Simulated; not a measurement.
# An interface of Na on Y, part 2 of 3

Aim: for Y, find the bulk's equilibrium cell, relax bulk Na, strain Na to the base's plane, then build the interface, and read its line-up and energy.

DFT PBEsol, scalar-relativistic, plane waves, PAW. The steps go on from the part before.

## Step 8: The film's bulk on the base's lattice

The (001) plane of Na is fitted to the (001) plane of Y, a strain of -3.3 % along x and -3.3 % along y; the third vector and the atoms relax.

The input, input.yaml:

```yaml
crystal:
  lattice:
    - [3.5976028895, 0.0, 0.0]
    - [-1.7988014447, 3.115615495, 0.0]
    - [0.0, 0.0, 6.3092969149]
  atoms:
    - { symbol: Na, position: [0.3333333333, 0.6666666667, 0.25] }
    - { symbol: Na, position: [0.6666666667, 0.3333333333, 0.75] }
basis:
  ecutwfc: 420
kpoints:
  mp_grid: { grid: [12, 12, 6] }
hamiltonian:
  xc: pbesol
scf:
  occupations: { method: gaussian, width: 0.1 }
output:
  forces: true
  stress: true
  eigenvalues: true
relax:
  adjacent_minimum: "off"
  f_tol: 0.01
  max_steps: 50
  cell: { fix: [a, b, gamma], stress_tol: 0.1 }
```

The program printed:

```text
Warning: RAYON_NUM_THREADS=1 ignored (pool sized by the plan → 1); use --threads N
Engine: dft, aarch64-unknown-linux-gnu
Pseudopotentials: kind: paw
Pseudopotential: Na, paw, valence charge 9, recommended cutoff 420 eV (normal), Na.paw
Functional definition: PBEsol
  exchange = pbesol_x
  correlation = pbesol_c
Crystal: 2 atoms, lattice volume = 70.719 Å³
Basis set: ecut = 420 eV, 1353 PW (Γ), exchange–correlation on 50×50×90 points (8 copies of the dense FFT grid, shifted against one another)
Bands: 13, of which v1, the nominal top of the filled ones, is band 9 counted from 1 (8 counted from 0)
Symmetry: 24 space group operations
Space group: P63/mmc (ITA 194), of the structure as read, at distance tolerance 4.1e-5 Å
k-points: 76 of 864
Non-local potential: Na, projectors of the file, l = 0: 3, l = 1: 2, l = 2: 1
PAW form: soft (Blöchl's): semilocal exchange-correlation on the pseudo side does not see the compensation charge
PAW frozen core: Na, regenerated for the run's functional, and the local potential with it (the file was generated under x = pbe(κ = 0.804, μ = 0.2195149727645171), c = pbe(β = 0.06672455060314922))
PAW one-centre angular grid: Na, 110 points (default); XC on 64 Gauss nodes
Initial density: superposition of atomic densities (neutral atoms: chi_scale 0, normalization atom), corrected by the library's trained network
Initial wavefunctions: pseudopotential atomic-orbital guess
Functional: x = pbesol(κ = 0.804, μ = 0.12345679012345678), c = pbesol(β = 0.046)
SCF iter   1: F=—  HF=-2951.732667 eV  |F-HF|=—  |Δ(HF+E_count)|=         —  Δρ=1.69e-3  dr2=9.07e-4  ethr=1.77e-3  ⟨swp⟩=4.2  Hψ=5007  notcnv=0
preconditioner: auto → Kerker (q_TF=auto, 2.172 Å⁻¹)  [metal: Δε(μ)=0.044 eV  Ē_g=4.982 eV  σ=0.100 eV  W_gap=0.25  n_scr=10 (ndim 8)  ℏωp=6.2 eV  f_vac=0.000  D(μ)=1.14/eV (n_scr^D=2)]
SCF iter   2: F=—  HF=-2951.731233 eV  |F-HF|=—  |Δ(HF+E_count)|=   1.43e-3  Δρ=6.25e-4  dr2=1.86e-4  ethr=5.04e-6  ⟨swp⟩=2.8  Hψ=2243  notcnv=0
SCF iter   3: F=—  HF=-2951.731190 eV  |F-HF|=—  |Δ(HF+E_count)|=   4.35e-5  Δρ=1.71e-4  dr2=2.55e-5  ethr=1.03e-6  ⟨swp⟩=2.0  Hψ=1567  notcnv=0
SCF iter   4: F=—  HF=-2951.731197 eV  |F-HF|=—  |Δ(HF+E_count)|=   7.28e-6  Δρ=1.98e-4  dr2=1.16e-5  ethr=1.42e-7  ⟨swp⟩=2.0  Hψ=1580  notcnv=0
SCF iter   5: F=—  HF=-2951.731186 eV  |F-HF|=—  |Δ(HF+E_count)|=   1.11e-5  Δρ=1.67e-5  dr2=1.86e-7  ethr=6.43e-8  ⟨swp⟩=2.0  Hψ=1580  notcnv=0
SCF iter   6: F=-2951.731186 eV  HF=-2951.731186 eV  |F-HF|=2.12e-8  |Δ(HF+E_count)|=   6.54e-9  Δρ=8.82e-6  dr2=3.32e-8  ethr=5.56e-10  ⟨swp⟩=4.9  Hψ=3792  notcnv=0
SCF 1 converged in 6 iterations: F = -2951.731186 eV  dr2 = 3.32e-8
relax step   1: F+E_penalty+E_count = -2951.73118604 eV  Δ(F+E_penalty+E_count) = +0.000e0 eV  max|allowed force component| = 1.084e-19 eV/Å  Δτ_max = 0.0000 Å  P = +0.255 GPa  Ω = 70.719 Å³  fix = [a, b, gamma]  reactions: a +0.616, b +0.616 GPa  (6 SCF iters, dr2 threshold 1.00e-7 eV, accepted)
Crystal: 2 atoms, lattice volume = 70.370 Å³
Basis set: ecut = 420 eV, 1329 PW (Γ), exchange–correlation on 50×50×90 points (8 copies of the dense FFT grid, shifted against one another)
Initial density: handed on by an earlier stage of this run
Initial wavefunctions: those handed on with the density
iter 1 solved again at ethr=3.48e-8 eV; its pass at ethr=3.10e-3 eV (dr2=6.26e-6 eV) is discarded
SCF iter   1: F=—  HF=-2951.732133 eV  |F-HF|=—  |Δ(HF+E_count)|=         —  Δρ=2.61e-5  dr2=7.76e-7  ethr=3.48e-8  ⟨swp⟩=3.2  Hψ=7330  notcnv=0
preconditioner: auto → Kerker (q_TF=auto, 2.174 Å⁻¹)  [metal: Δε(μ)=0.069 eV  Ē_g=4.996 eV  σ=0.100 eV  W_gap=0.38  n_scr=10 (ndim 8)  ℏωp=6.3 eV  f_vac=0.000  D(μ)=1.14/eV (n_scr^D=2)]
SCF iter   2: F=—  HF=-2951.732130 eV  |F-HF|=—  |Δ(HF+E_count)|=   3.41e-6  Δρ=1.78e-5  dr2=3.89e-7  ethr=4.31e-9  ⟨swp⟩=1.0  Hψ=988  notcnv=0
SCF iter   3: F=-2951.732129 eV  HF=-2951.732129 eV  |F-HF|=1.21e-9  |Δ(HF+E_count)|=   9.97e-8  Δρ=3.30e-6  dr2=1.03e-8  ethr=1.11e-9  ⟨swp⟩=4.9  Hψ=4318  notcnv=0
SCF 2 converged in 3 iterations: F = -2951.732129 eV  dr2 = 1.03e-8
relax step   2: F+E_penalty+E_count = -2951.73212942 eV  Δ(F+E_penalty+E_count) = -9.434e-4 eV  max|allowed force component| = 2.168e-19 eV/Å  Δτ_max = 0.0000 Å  P = +0.295 GPa  Ω = 70.370 Å³  energy of the carried Pulay correction = +2.628e-6 eV  fix = [a, b, gamma]  reactions: a +0.640, b +0.640 GPa  (3 SCF iters, dr2 threshold 2.00e-7 eV, accepted)
Crystal: 2 atoms, lattice volume = 68.415 Å³
Basis set: ecut = 420 eV, 1305 PW (Γ), exchange–correlation on 50×50×90 points (8 copies of the dense FFT grid, shifted against one another)
iter 1 solved again at ethr=1.43e-7 eV; its pass at ethr=3.10e-3 eV (dr2=2.57e-5 eV) is discarded
SCF iter   1: F=—  HF=-2951.734141 eV  |F-HF|=—  |Δ(HF+E_count)|=         —  Δρ=1.77e-4  dr2=3.19e-5  ethr=1.43e-7  ⟨swp⟩=2.0  Hψ=7829  notcnv=0
preconditioner: auto → Kerker (q_TF=auto, 2.184 Å⁻¹)  [metal: Δε(μ)=0.087 eV  Ē_g=5.077 eV  σ=0.100 eV  W_gap=0.45  n_scr=10 (ndim 8)  ℏωp=6.3 eV  f_vac=0.000  D(μ)=0.92/eV (n_scr^D=2)]
SCF iter   2: F=—  HF=-2951.734131 eV  |F-HF|=—  |Δ(HF+E_count)|=   9.76e-6  Δρ=1.10e-4  dr2=1.47e-5  ethr=1.43e-7  ⟨swp⟩=1.9  Hψ=1410  notcnv=0
SCF iter   3: F=—  HF=-2951.734128 eV  |F-HF|=—  |Δ(HF+E_count)|=   2.95e-6  Δρ=3.33e-5  dr2=1.42e-6  ethr=8.18e-8  ⟨swp⟩=1.0  Hψ=988  notcnv=0
SCF iter   4: F=-2951.734128 eV  HF=-2951.734128 eV  |F-HF|=3.34e-9  |Δ(HF+E_count)|=   1.12e-7  Δρ=9.80e-6  dr2=6.58e-8  ethr=1.11e-9  ⟨swp⟩=2.8  Hψ=4014  notcnv=0
SCF 3 converged in 4 iterations: F = -2951.734128 eV  dr2 = 6.58e-8
relax step   3: F+E_penalty+E_count = -2951.73412828 eV  Δ(F+E_penalty+E_count) = -1.999e-3 eV  max|allowed force component| = 1.301e-18 eV/Å  Δτ_max = 0.0000 Å  P = +0.539 GPa  Ω = 68.415 Å³  energy of the carried Pulay correction = +1.756e-5 eV  fix = [a, b, gamma]  reactions: a +0.752, b +0.752 GPa  (4 SCF iters, dr2 threshold 2.00e-7 eV, accepted)
Crystal: 2 atoms, lattice volume = 68.849 Å³
iter 1 solved again at ethr=6.41e-8 eV; its pass at ethr=3.10e-3 eV (dr2=1.15e-5 eV) is discarded
SCF iter   1: F=—  HF=-2951.734246 eV  |F-HF|=—  |Δ(HF+E_count)|=         —  Δρ=4.34e-5  dr2=1.62e-6  ethr=6.41e-8  ⟨swp⟩=3.1  Hψ=7335  notcnv=0
preconditioner: auto → Kerker (q_TF=auto, 2.182 Å⁻¹)  [metal: Δε(μ)=0.091 eV  Ē_g=5.059 eV  σ=0.100 eV  W_gap=0.47  n_scr=10 (ndim 8)  ℏωp=6.3 eV  f_vac=0.000  D(μ)=0.97/eV (n_scr^D=2)]
SCF iter   2: F=—  HF=-2951.734242 eV  |F-HF|=—  |Δ(HF+E_count)|=   3.73e-6  Δρ=2.48e-5  dr2=6.64e-7  ethr=8.99e-9  ⟨swp⟩=2.0  Hψ=1458  notcnv=0
SCF iter   3: F=—  HF=-2951.734242 eV  |F-HF|=—  |Δ(HF+E_count)|=   2.20e-7  Δρ=7.52e-6  dr2=7.13e-8  ethr=3.69e-9  ⟨swp⟩=1.0  Hψ=992  notcnv=0
SCF iter   4: F=-2951.734242 eV  HF=-2951.734242 eV  |F-HF|=1.18e-9  |Δ(HF+E_count)|=   1.30e-8  Δρ=2.54e-6  dr2=3.94e-9  ethr=1.77e-10  ⟨swp⟩=3.9  Hψ=2920  notcnv=0
SCF 4 converged in 4 iterations: F = -2951.734242 eV  dr2 = 3.94e-9
relax step   4: F+E_penalty+E_count = -2951.73424211 eV  Δ(F+E_penalty+E_count) = -1.138e-4 eV  max|allowed force component| = 4.337e-19 eV/Å  Δτ_max = 0.0000 Å  P = +0.481 GPa  Ω = 68.849 Å³  energy of the carried Pulay correction = +1.421e-5 eV  fix = [a, b, gamma]  reactions: a +0.733, b +0.733 GPa  (4 SCF iters, dr2 threshold 3.18e-8 eV, accepted)
Initial wavefunctions: pseudopotential atomic-orbital guess (no wavefunctions were taken with the density)
iter 1 solved again at ethr=5.67e-8 eV; its pass at ethr=3.10e-3 eV (dr2=1.02e-5 eV) is discarded
SCF iter   1: F=—  HF=-2951.734222 eV  |F-HF|=—  |Δ(HF+E_count)|=         —  Δρ=1.01e-5  dr2=1.17e-8  ethr=5.67e-8  ⟨swp⟩=3.6  Hψ=7776  notcnv=0
SCF iter   2: F=—  HF=-2951.734220 eV  |F-HF|=—  |Δ(HF+E_count)|=   1.33e-6  Δρ=5.29e-6  dr2=4.06e-9  ethr=6.48e-11  ⟨swp⟩=2.1  Hψ=1555  notcnv=0
SCF iter   3: F=—  HF=-2951.734220 eV  |F-HF|=—  |Δ(HF+E_count)|=   6.76e-9  Δρ=7.83e-7  dr2=3.38e-10  ethr=2.26e-11  ⟨swp⟩=2.1  Hψ=1637  notcnv=0
SCF iter   4: F=-2951.734220 eV  HF=-2951.734220 eV  |F-HF|=1.55e-11  |Δ(HF+E_count)|=  1.36e-10  Δρ=2.32e-7  dr2=5.03e-11  ethr=1.00e-12  ⟨swp⟩=4.1  Hψ=3281  notcnv=0
SCF 5 converged in 4 iterations: F = -2951.734220 eV  dr2 = 5.03e-11
relax step   5: F+E_penalty+E_count = -2951.73422022 eV  Δ(F+E_penalty+E_count) = +2.189e-5 eV  max|allowed force component| = 5.060e-19 eV/Å  Δτ_max = 0.0000 Å  P = +0.482 GPa  Ω = 68.849 Å³  fix = [a, b, gamma]  reactions: a +0.734, b +0.734 GPa  stress off target by 2.23e-2 GPa on what of the cell is left free  SCF on the basis re-selected at this cell (its energy is not comparable with the rows above)  (4 SCF iters)
basis re-selected at this cell: Δ(F+E_penalty+E_count) = +2.189e-5 eV, ΔP = +0.001 GPa vs the last step (what re-selecting the basis moved, of the pressure what is left beyond the Pulay correction that the steps carried, after the strain that the cell walked since its last selection, with what the two solves' SCF thresholds leave and, on support functions, any second-order correction that the steps lacked; it is no measure of the basis error at this ecutwfc). This SCF's stress stands 2.23e-2 GPa from its target on what of the cell is left free (relax.cell.stress_tol is 1.00e-1 GPa) and its largest allowed force component is 5.06e-19 eV/Å (relax.f_tol is 1.00e-2 eV/Å): within both
SCF converged after 4 iterations
Free energy (F): -2951.734220 eV
Harris-Foulkes:  -2951.734220 eV  (|F-HF|=1.55e-11)
Internal energy: -2951.729385 eV  (E = F + TS)
E sigma→0 (E₀):  -2951.731803 eV
Entropy (-TS):   -0.004835 eV (-2.417 meV/atom)
Fermi energy:    2.016168 eV
--- Per-component energies (eV) ---
  E_band       = -473.638477
  E_kinetic    = 240.663665
  E_local      = -2842.899715  (includes V_loc(G=0)·N_el)
  E_nonlocal   = 231.826411
  E_hartree    = 1036.234228
  E_xc         = -75.506924
  E_vxc        = -97.606146  (∫ρ·V_xc dr)
  E_paw        = -506.892478  (= ΣΔE_a)
  E_vpaw       = -78.091011  (= ΣTr[D̂ρ^β])
  E_aug_tail   = -0.000056  (compensation charges beyond the density's cutoff)
  E_ewald      = -1035.263902
  E_core_change = 0.109388  (= ΣΔE_core)
  E_smearing   = -0.004835  (= −TS)
  E_closure    = -0.000000  (closes the sum)
  Σ components = -2951.734220   (vs F -2951.734220, Δ=0.00e0)
--- Forces (eV/Å), atoms counted from 1 ---
  atom   1  Na     0.00000000    -0.00000000     0.00000000
  atom   2  Na    -0.00000000     0.00000000     0.00000000
  max |Σ_I F_I| component: 0.00e0 eV/Å
--- Stress (GPa, compression-positive) ---
        0.733998      -0.000000       0.000000
       -0.000000       0.733998       0.000000
        0.000000       0.000000      -0.022251
  P = ⅓ Tr σ = 0.4819 GPa (4.819 kbar)
--- Band table (eV; the first three rows and the last of 76) ---
  k-point 0: bands = ["-50.6274", "-50.6252", "-22.7319", "-22.6965", "-22.6965", "-22.6916", "-22.6916", "-22.6909", "-1.3902", "2.3888", "2.8169", "12.7130", "12.8143"]
  k-point 1: bands = ["-50.6272", "-50.6254", "-22.7292", "-22.6961", "-22.6961", "-22.6937", "-22.6919", "-22.6919", "-1.2757", "1.3930", "4.0059", "11.2606", "12.8934"]
  k-point 2: bands = ["-50.6268", "-50.6258", "-22.7217", "-22.7012", "-22.6952", "-22.6952", "-22.6928", "-22.6928", "-0.9338", "0.4104", "5.5689", "9.2320", "13.1104"]
  k-point 75: bands = ["-50.6238", "-50.6238", "-22.7277", "-22.7277", "-22.7223", "-22.7223", "-22.6996", "-22.6996", "4.2835", "4.2835", "4.4018", "4.4018", "5.4860"]
--- Relaxed structure (4 steps of the walk, 4 accepted, 1 SCFs on fresh bases) ---
  F+E_penalty+E_count = -2951.73422022 eV   max|allowed force component| = 5.060e-19 eV/Å   (the final SCF, on the basis selected at the relaxed cell)
  cell:  # Å, volume = 68.8492 Å³
    - [3.597602889479619, -2.8867508056312507e-11, 1.8430355518400594e-33]
    - [-1.7988014447148095, 3.1156154950320842, 8.317910358949568e-34]
    - [3.232224033225632e-33, 3.5505491274069445e-33, 6.142451101572814]
  atoms:
    - { symbol: Na, position: [0.3333333333333333, 0.6666666666666667, 0.25] }
    - { symbol: Na, position: [0.6666666666666666, 0.33333333333333337, 0.7500000000000001] }
```

It took 16 s on 1 thread of an Arm CPU, shared host; peak memory 0.35 GiB.

Relaxation path:

```csv
step,energy from step 1 (eV/cell),largest force component (eV/Å),pressure (GPa),volume (Å³)
1,0.0000,0.0000,0.26,70.72
2,-0.0009,0.0000,0.29,70.37
3,-0.0029,0.0000,0.54,68.42
4,-0.0031,0.0000,0.48,68.85
5,-0.0030,0.0000,0.48,68.85
```

Step 1 is the start. Step 5 repeats the geometry before it on a plane-wave basis chosen anew for that cell, so its energy need not be comparable with the rows above.

|  | before | after | change |
| --- | --- | --- | --- |
| a (Å) | 3.598 | 3.598 | 0.0 % |
| b (Å) | 3.598 | 3.598 | 0.0 % |
| c (Å) | 6.309 | 6.142 | -2.6 % |
| volume (Å³/atom) | 35.36 | 34.42 | -2.6 % |
| shortest distance (Å) | 3.598 | 3.598 | 0.0 % |
| space group (0.01 Å) | P6_3/mmc | P6_3/mmc | same |

The run keeps the 24 symmetry operations of the start, so it could not have lowered the symmetry.

The pressure that remains comes from the held plane.

## Step 9: Single point of the strained film

input.yaml: that of step 8 with these lines changed.

```diff
@@ -4,3 +4,3 @@
     - [-1.7988014447, 3.115615495, 0.0]
-    - [0.0, 0.0, 6.3092969149]
+    - [0.0, 0.0, 6.1424511016]
   atoms:
@@ -20,6 +20 @@
   eigenvalues: true
-relax:
-  adjacent_minimum: "off"
-  f_tol: 0.01
-  max_steps: 50
-  cell: { fix: [a, b, gamma], stress_tol: 0.1 }
```

The program printed, cut to the lines that bear on the results:

```text
Warning: RAYON_NUM_THREADS=1 ignored (pool sized by the plan → 1); use --threads N
[...]
[... 3 set-up lines as earlier in the session ...]
[...]
Crystal: 2 atoms, lattice volume = 68.849 Å³
Basis set: ecut = 420 eV, 1305 PW (Γ), exchange–correlation on 50×50×90 points (8 copies of the dense FFT grid, shifted against one another)
[...]
  atom   1  Na     0.00000000    -0.00000000     0.00000000
  atom   2  Na    -0.00000000     0.00000000     0.00000000
[...]
--- Stress (GPa, compression-positive) ---
        0.734002       0.000000       0.000000
       -0.000000       0.734002       0.000000
        0.000000       0.000000      -0.022264
  P = ⅓ Tr σ = 0.4819 GPa (4.819 kbar)
--- Band table (eV; the first three rows and the last of 76) ---
  k-point 0: bands = ["-50.6275", "-50.6254", "-22.7321", "-22.6966", "-22.6966", "-22.6917", "-22.6917", "-22.6911", "-1.3901", "2.3888", "2.8169", "12.7130", "12.8143"]
[...]
```

It took 2.9 s on 1 thread of an Arm CPU, shared host; peak memory 0.33 GiB.

## Step 10: The interface cell

4 atoms of Na (001) lie on 4 atoms of Y (001), repeated as a superlattice. The planes that meet are Y and Na at one interface, Y and Na at the other. The film continues the base's lattice.

The stack as built. Its planes from the bottom up:

```
plane  atoms per cell  height over the lowest (Å)
    1               Y                        0.00
    2               Y                        2.79
    3               Y                        5.58
    4               Y                        8.38
    5              Na                       11.31
    6              Na                       14.38
    7              Na                       17.45
    8              Na                       20.52
```

(Part 2 of 3 ends here.)
